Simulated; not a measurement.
# One shape, several levels: doublet HBr+

We compute a comparison of 5 runs (U-wB97X/STO-3G, UB3LYP/STO-3G, UBHLYP/STO-3G, UPBE0/STO-3G, UMP2/STO-3G) of doublet HBr+. 

Program for the calculation: unnamed code.

35 further runs of the same task are left out: 4 that didn't finish, 31 set aside as unsound or not needed.

**Experimental background.**

Compiled equilibrium bond lengths of gaseous HBr are 0.1414 nm from spectroscopy [12] and 1.4145 Å from microwave spectroscopy [14]; a bond length of 1.41 Å is also tabulated [13]. Rotational constants were obtained from infrared line positions of the gas in an absorption cell, with a grating spectrometer that fully separated the lines of the two bromine isotopes [8]. For H⁷⁹Br, B₀ is 8.3516 ± 0.0001 cm⁻¹ and B₁ is 8.1190 ± 0.0001 cm⁻¹; for H⁸¹Br they are 8.3490 ± 0.0002 and 8.1165 ± 0.0002 cm⁻¹ [8]. The derived equilibrium constant of H⁷⁹Br, Bₑ = 8.4678 ± 0.0001 cm⁻¹ [8], is the one that corresponds to a calculated minimum-energy geometry. A compiled B of 8.46 cm⁻¹ [7] lies close to this equilibrium constant and well above B₀. The same infrared study places the fundamental of H⁷⁹Br at 2558.939 ± 0.001 cm⁻¹, and the first overtone at 5027.378 cm⁻¹ for H⁷⁹Br and 5026.636 cm⁻¹ for H⁸¹Br [8]. It also quotes a third overtone of H⁷⁹Br at 9694.495 cm⁻¹ from earlier photographic work [8]. Anharmonic analysis of the band centres gives a harmonic frequency ωₑ of 2649.855 cm⁻¹ for H⁷⁹Br [8]. Anharmonicity thus lowers the fundamental by about 91 cm⁻¹, and a harmonic calculation belongs beside ωₑ. Of the compiled stretching frequencies, 2558 cm⁻¹ for the vapour [18] matches the fundamental and 2650 cm⁻¹ [12] the harmonic value.

The compiled dissociation energies are 87.5 kcal/mol at 298 K [1], 87 kcal/mol [3] and 362 kJ/mol [2], which agree to within about 4 kJ/mol. A static well depth computed without spin-orbit coupling lies higher than the dissociation energy at absolute zero for two reasons: the zero-point energy of the molecule takes away about 16 kJ/mol, and the spin-orbit stabilisation of the free bromine atom about 15 kJ/mol more. At 298 K, thermal enthalpy restores about 4 kJ/mol. The enthalpy of formation of the gas from the elements is compiled as −36.2 kJ/mol [4, 5] and as −8.66 kcal/mol [6], the same value in different units; at 298 K the reference state of bromine is the liquid, so a calculation that starts from gaseous Br₂ must also include its vaporisation. The permanent dipole moment is compiled as 2.74 × 10⁻³⁰ C m [9], 0.82 D [10] and 0.827 D [11], which agree to about one per cent. Mean polarisability volumes are 3.49 Å³ from molar refraction [16], 3.58 × 10⁻²⁴ cm³ in an older compilation [15] and 3.61 × 10⁻²⁴ cm³ [17]; 1 Å³ equals 10⁻²⁴ cm³, so these values span 0.12 Å³. For the deuterated molecule DBr, the magnitude of the ⁷⁹Br nuclear quadrupole coupling is compiled as 533 MHz [19]. Comparison with a computed electric field gradient also requires the quadrupole moment of the ⁷⁹Br nucleus.

Sources

[1] a printed reference work, on bond dissociation energies of gaseous molecules
[2] a printed reference work, on chemical bonds, bond energies and intermolecular forces
[3] a printed reference work, on electronegativity, bond polarity and oxidation numbers
[4] a printed reference work, on thermochemical and physical properties of inorganic compounds
[5] a printed reference work, on standard thermodynamic data of elements and compounds
[6] a printed reference work, on heats and free energies of formation of compounds
[7] a printed reference work, on rotational energy levels and spectroscopy of linear molecules
[8] "Infrared Spectrum of Hydrobromic Aid" (1960, doi:10.6028/jres.064A.039)
[9] a printed reference work, on preparation and properties of halogens and hydrogen halides
[10] a printed reference work, on bond lengths and dipole moments of small molecules
[11] a printed reference work, on permittivity and dipole moments of gases
[12] a printed reference work, on molecular spectroscopy data for small molecules
[13] a printed reference work, on bond energies and bond lengths of simple molecules
[14] a printed reference work, on bond lengths and angles of gas-phase inorganic molecules
[15] a printed reference work, on heats of formation and intermolecular forces of molecules
[16] a printed reference work, on dipole moments and polarizabilities of small molecules
[17] a printed reference work, on molecular dipole moments, polarizabilities and electron affinities
[18] a printed reference work, on XH stretching frequencies of simple hydrides
[19] a printed reference work, on nuclear quadrupole coupling in diatomic halides

This is context; the session makes no direct comparison.

## Step 1: The system as given

HBr+ has 2 atoms, charge +1, and is taken as a doublet. As SMILES of the parent species, `Br`. The shape is that of a GFN2-xTB optimisation. That shape belongs to the parent species and isn't relaxed for this state.

Bond lengths: Br1–H2 1.401 Å.

## Step 2: The energy at U-wB97X/STO-3G (run 1)

Input file run.yaml:

```yaml
basis:
  gaussian:
    orbitals: STO-3G
crystal:
  periodic: [false, false, false]
  atoms:
    - {symbol: Br, position_ang: [-0.594900, 0.214950, -0.300840]}
    - {symbol: H, position_ang: [0.594900, -0.214950, 0.300840]}
total_charge: 1
magnetization:
  spin_polarized: true
  initial_magnetization: 1
hamiltonian:
  xc: {name: wB97X}
accuracy: high
```

The run is started by

```bash
$ dft run run.yaml --threads 1 --pin off --max-ram 2610MiB --events-out events.jsonl --progress --plain --runs-dir runs
```

Log:

```text
Warning: RAYON_NUM_THREADS=1 ignored (pool sized by the plan → 1); use --threads N
Functional definition: wB97X
  name "wB97X"
  parameter omega = 0.3/bohr
  parameter cx = 0.157706
  parameter cx1 = 0.726479
  parameter cx2 = 1.04760
  parameter cx3 = -5.70635
  parameter cx4 = 13.2794
  parameter css1 = -4.33879
  parameter css2 = 18.2308
  parameter css3 = -31.7430
  parameter css4 = 17.2901
  parameter cos1 = 2.37031
  parameter cos2 = -11.3995
  parameter cos3 = 6.58405
  parameter cos4 = -3.78132
  exchange = spin_sum(e_x_unif_sr(omega)*poly(b97_u_x, 1 - cx, cx1, cx2, cx3, cx4)) + cx*exact_x_sr(omega)
      + exact_x_lr(omega)
  correlation = spin_sum(e_c_pw_same_spin*poly(b97_u_same, 1, css1, css2, css3, css4))
      + integral(e_c_pw_opposite_spin*poly(b97_u_opposite, 1, cos1, cos2, cos3, cos4))
211 factors; integrals over basis functions are off by at most 9.3e-9 eV
61 factors; integrals over basis functions are off by at most 1.3e-9 eV
mean field evaluation 1: about -69287.8928 eV, gradient 5.0e0 eV
mean field evaluation 2: about -69288.1599 eV, gradient 5.5e-1 eV
mean field evaluation 4: about -69288.1554 eV, gradient 1.1e-1 eV
mean field evaluation 8: about -69288.1555 eV, gradient 6.3e-4 eV
mean field evaluation 16: about -69288.1555 eV, gradient 7.4e-9 eV
mean field -69288.15553827 eV, -2546.2927508328 hartree, gradient 7.4e-9 eV, S^2 0.750741; 0 other end points of the search recorded, 0 dependent functions left out
reference -69288.15553734 eV, -2546.2927507985 hartree; 18, 17 occupied and 1, 2 virtual orbitals, 211 factors
Total energy: -69288.15553734 eV, -2546.2927507985 hartree
```

Run time: 4.8 s. Hardware: 1 thread of Arm Neoverse V1, shared host; peak memory 0.25 GiB.

## Step 3: The energy at UB3LYP/STO-3G (run 2)

Input file molecule.yaml:

```yaml
basis:
  gaussian: {orbitals: STO-3G}
crystal:
  periodic: [false, false, false]
  atoms:
    - {symbol: Br, position_ang: [-0.594900, 0.214950, -0.300840]}
    - {symbol: H, position_ang: [0.594900, -0.214950, 0.300840]}
total_charge: 1
magnetization: {spin_polarized: true, initial_magnetization: 1}
hamiltonian: {xc: {name: B3LYP}}
accuracy: high
```

The run is started by

```bash
$ dft run molecule.yaml --threads 1 --pin off --max-ram 2610MiB --events-out events.jsonl --progress --plain --runs-dir runs
```

Log:

```text
Warning: RAYON_NUM_THREADS=1 ignored (pool sized by the plan → 1); use --threads N
Functional definition: B3LYP
  name "B3LYP"
  parameter a0 = 0.2
  parameter ax = 0.72
  parameter ac = 0.81
  exchange = (1 - a0 - ax)*slater_x + ax*b88_x + a0*exact_x
  correlation = (1 - ac)*vwn_rpa_c + ac*lyp_c
211 factors; integrals over basis functions are off by at most 9.3e-9 eV
mean field evaluation 1: about -69285.7033 eV, gradient 3.9e0 eV
mean field evaluation 2: about -69285.8267 eV, gradient 1.9e0 eV
mean field evaluation 4: about -69285.8647 eV, gradient 8.8e-2 eV
mean field evaluation 8: about -69285.8604 eV, gradient 1.3e-3 eV
mean field -69285.86041070 eV, -2546.2084064502 hartree, gradient 1.6e-8 eV, S^2 0.750677; 0 other end points of the search recorded, 0 dependent functions left out
reference -69285.86042917 eV, -2546.2084071291 hartree; 18, 17 occupied and 1, 2 virtual orbitals, 211 factors
Total energy: -69285.86042917 eV, -2546.2084071291 hartree
```

Run time: 1 s. Hardware: 1 thread of Arm Neoverse V1, shared host; peak memory 0.097 GiB.

## Step 4: A single-point energy at UBHLYP/STO-3G (run 3)

Input file in.yaml:

```yaml
crystal:
  periodic: [false, false, false]
  atoms:
    - {symbol: Br, position_ang: [-0.594900, 0.214950, -0.300840]}
    - {symbol: H, position_ang: [0.594900, -0.214950, 0.300840]}
basis:
  gaussian:
    orbitals: STO-3G
total_charge: 1
magnetization:
  spin_polarized: true
  initial_magnetization: 1
accuracy: high
hamiltonian:
  xc: {name: BHLYP}
```

The run is started by

```bash
$ dft run in.yaml --threads 1 --pin off --max-ram 2610MiB --events-out events.jsonl --progress --plain --runs-dir runs
```

Log:

```text
Warning: RAYON_NUM_THREADS=1 ignored (pool sized by the plan → 1); use --threads N
Functional definition: BHLYP
  name "BHLYP"
  parameter a = 0.5
  exchange = (1 - a)*b88_x + a*exact_x
  correlation = lyp_c
211 factors; integrals over basis functions are off by at most 9.3e-9 eV
mean field evaluation 1: about -69289.1679 eV, gradient 4.4e0 eV
mean field evaluation 2: about -69289.3673 eV, gradient 9.2e-1 eV
mean field evaluation 4: about -69289.3789 eV, gradient 1.2e-1 eV
mean field evaluation 8: about -69289.3792 eV, gradient 1.2e-4 eV
mean field -69289.37924588 eV, -2546.3377212580 hartree, gradient 5.0e-9 eV, S^2 0.750972; 0 other end points of the search recorded, 0 dependent functions left out
reference -69289.37925859 eV, -2546.3377217251 hartree; 18, 17 occupied and 1, 2 virtual orbitals, 211 factors
Total energy: -69289.37925859 eV, -2546.3377217251 hartree
```

Wall time 0.87 s (1 thread of Arm Neoverse V1, shared host); peak memory 0.096 GiB.

Run 4 isn't shown in full; the table further down has it.

## Step 5: A single-point energy at UMP2/STO-3G (run 5)

Input file molecule.yaml:

```yaml
crystal:
  periodic: [false, false, false]
  atoms:
    - symbol: Br
      position_ang: [-0.594900, 0.214950, -0.300840]
    - symbol: H
      position_ang: [0.594900, -0.214950, 0.300840]
basis:
  gaussian:
    orbitals: STO-3G
total_charge: 1
magnetization:
  spin_polarized: true
  initial_magnetization: 1
correlation:
  method: mp2
  frozen_orbitals: {Br: 9, H: 0}
accuracy: high
```

The run is started by

```bash
$ dft run molecule.yaml --threads 1 --pin off --max-ram 2610MiB --events-out events.jsonl --progress --plain --runs-dir runs
```

Log:

```text
Warning: RAYON_NUM_THREADS=1 ignored (pool sized by the plan → 1); use --threads N
Functional definition: HF
  name "HF"
  exchange = exact_x
  correlation = 0
211 factors; integrals over basis functions are off by at most 9.3e-9 eV
mean field evaluation 1: about -69250.0790 eV, gradient 5.0e0 eV
mean field evaluation 2: about -69250.0897 eV, gradient 5.0e0 eV
mean field evaluation 4: about -69250.3588 eV, gradient 2.2e-1 eV
mean field evaluation 8: about -69250.3598 eV, gradient 4.1e-6 eV
mean field evaluation 16: about -69250.3598 eV, gradient 9.0e-9 eV
mean field -69250.35980384 eV, -2544.9037832115 hartree, gradient 9.0e-9 eV, S^2 0.752629; 2 other end points of the search recorded, 0 dependent functions left out
9 core orbitals not correlated: weight in the atoms' cores, before any rotation towards them, 1.000 or more for the frozen orbitals, at most 0.000 for the correlated occupied ones
reference -69250.35980384 eV, -2544.9037832115 hartree; 9, 8 occupied and 1, 2 virtual orbitals, 211 factors
second order -0.32412976 eV of doubles, -0.00000000 eV of singles
Total energy: -69250.68393361 eV, -2544.9156947606 hartree
```

Run time: 0.14 s. Hardware: 1 thread of Arm Neoverse V1, shared host.

## Step 6: The series

| run | level | frozen core orbitals | energy (Eh) | ⟨S²⟩ | wall time |
| --- | --- | --- | --- | --- | --- |
| 1 | U-wB97X/STO-3G | – | -2546.292751 | 0.751 | 4.8 s |
| 2 | UB3LYP/STO-3G | – | -2546.208407 | 0.751 | 1 s |
| 3 | UBHLYP/STO-3G | – | -2546.337722 | 0.751 | 0.87 s |
| 4 | UPBE0/STO-3G | – | -2545.999197 | 0.751 | 0.97 s |
| 5 | UMP2/STO-3G | 9 | -2544.915695 | 0.753 | 0.14 s |

## Step 7: Results

| quantity | value |
| --- | --- |
| run 5: total energy | -2544.91569 Eh |
| run 5: correlation energy (9 core orbitals frozen) | -11.9 mEh |
| run 5: ⟨S²⟩ of the reference determinant | 0.753 |

Totals of different functionals can't be ranked against each other. In runs 1, 2, 3, 4, 5 the basis is minimal, so the values are rough. All runs together took 7.8 s, the longest 4.8 s.
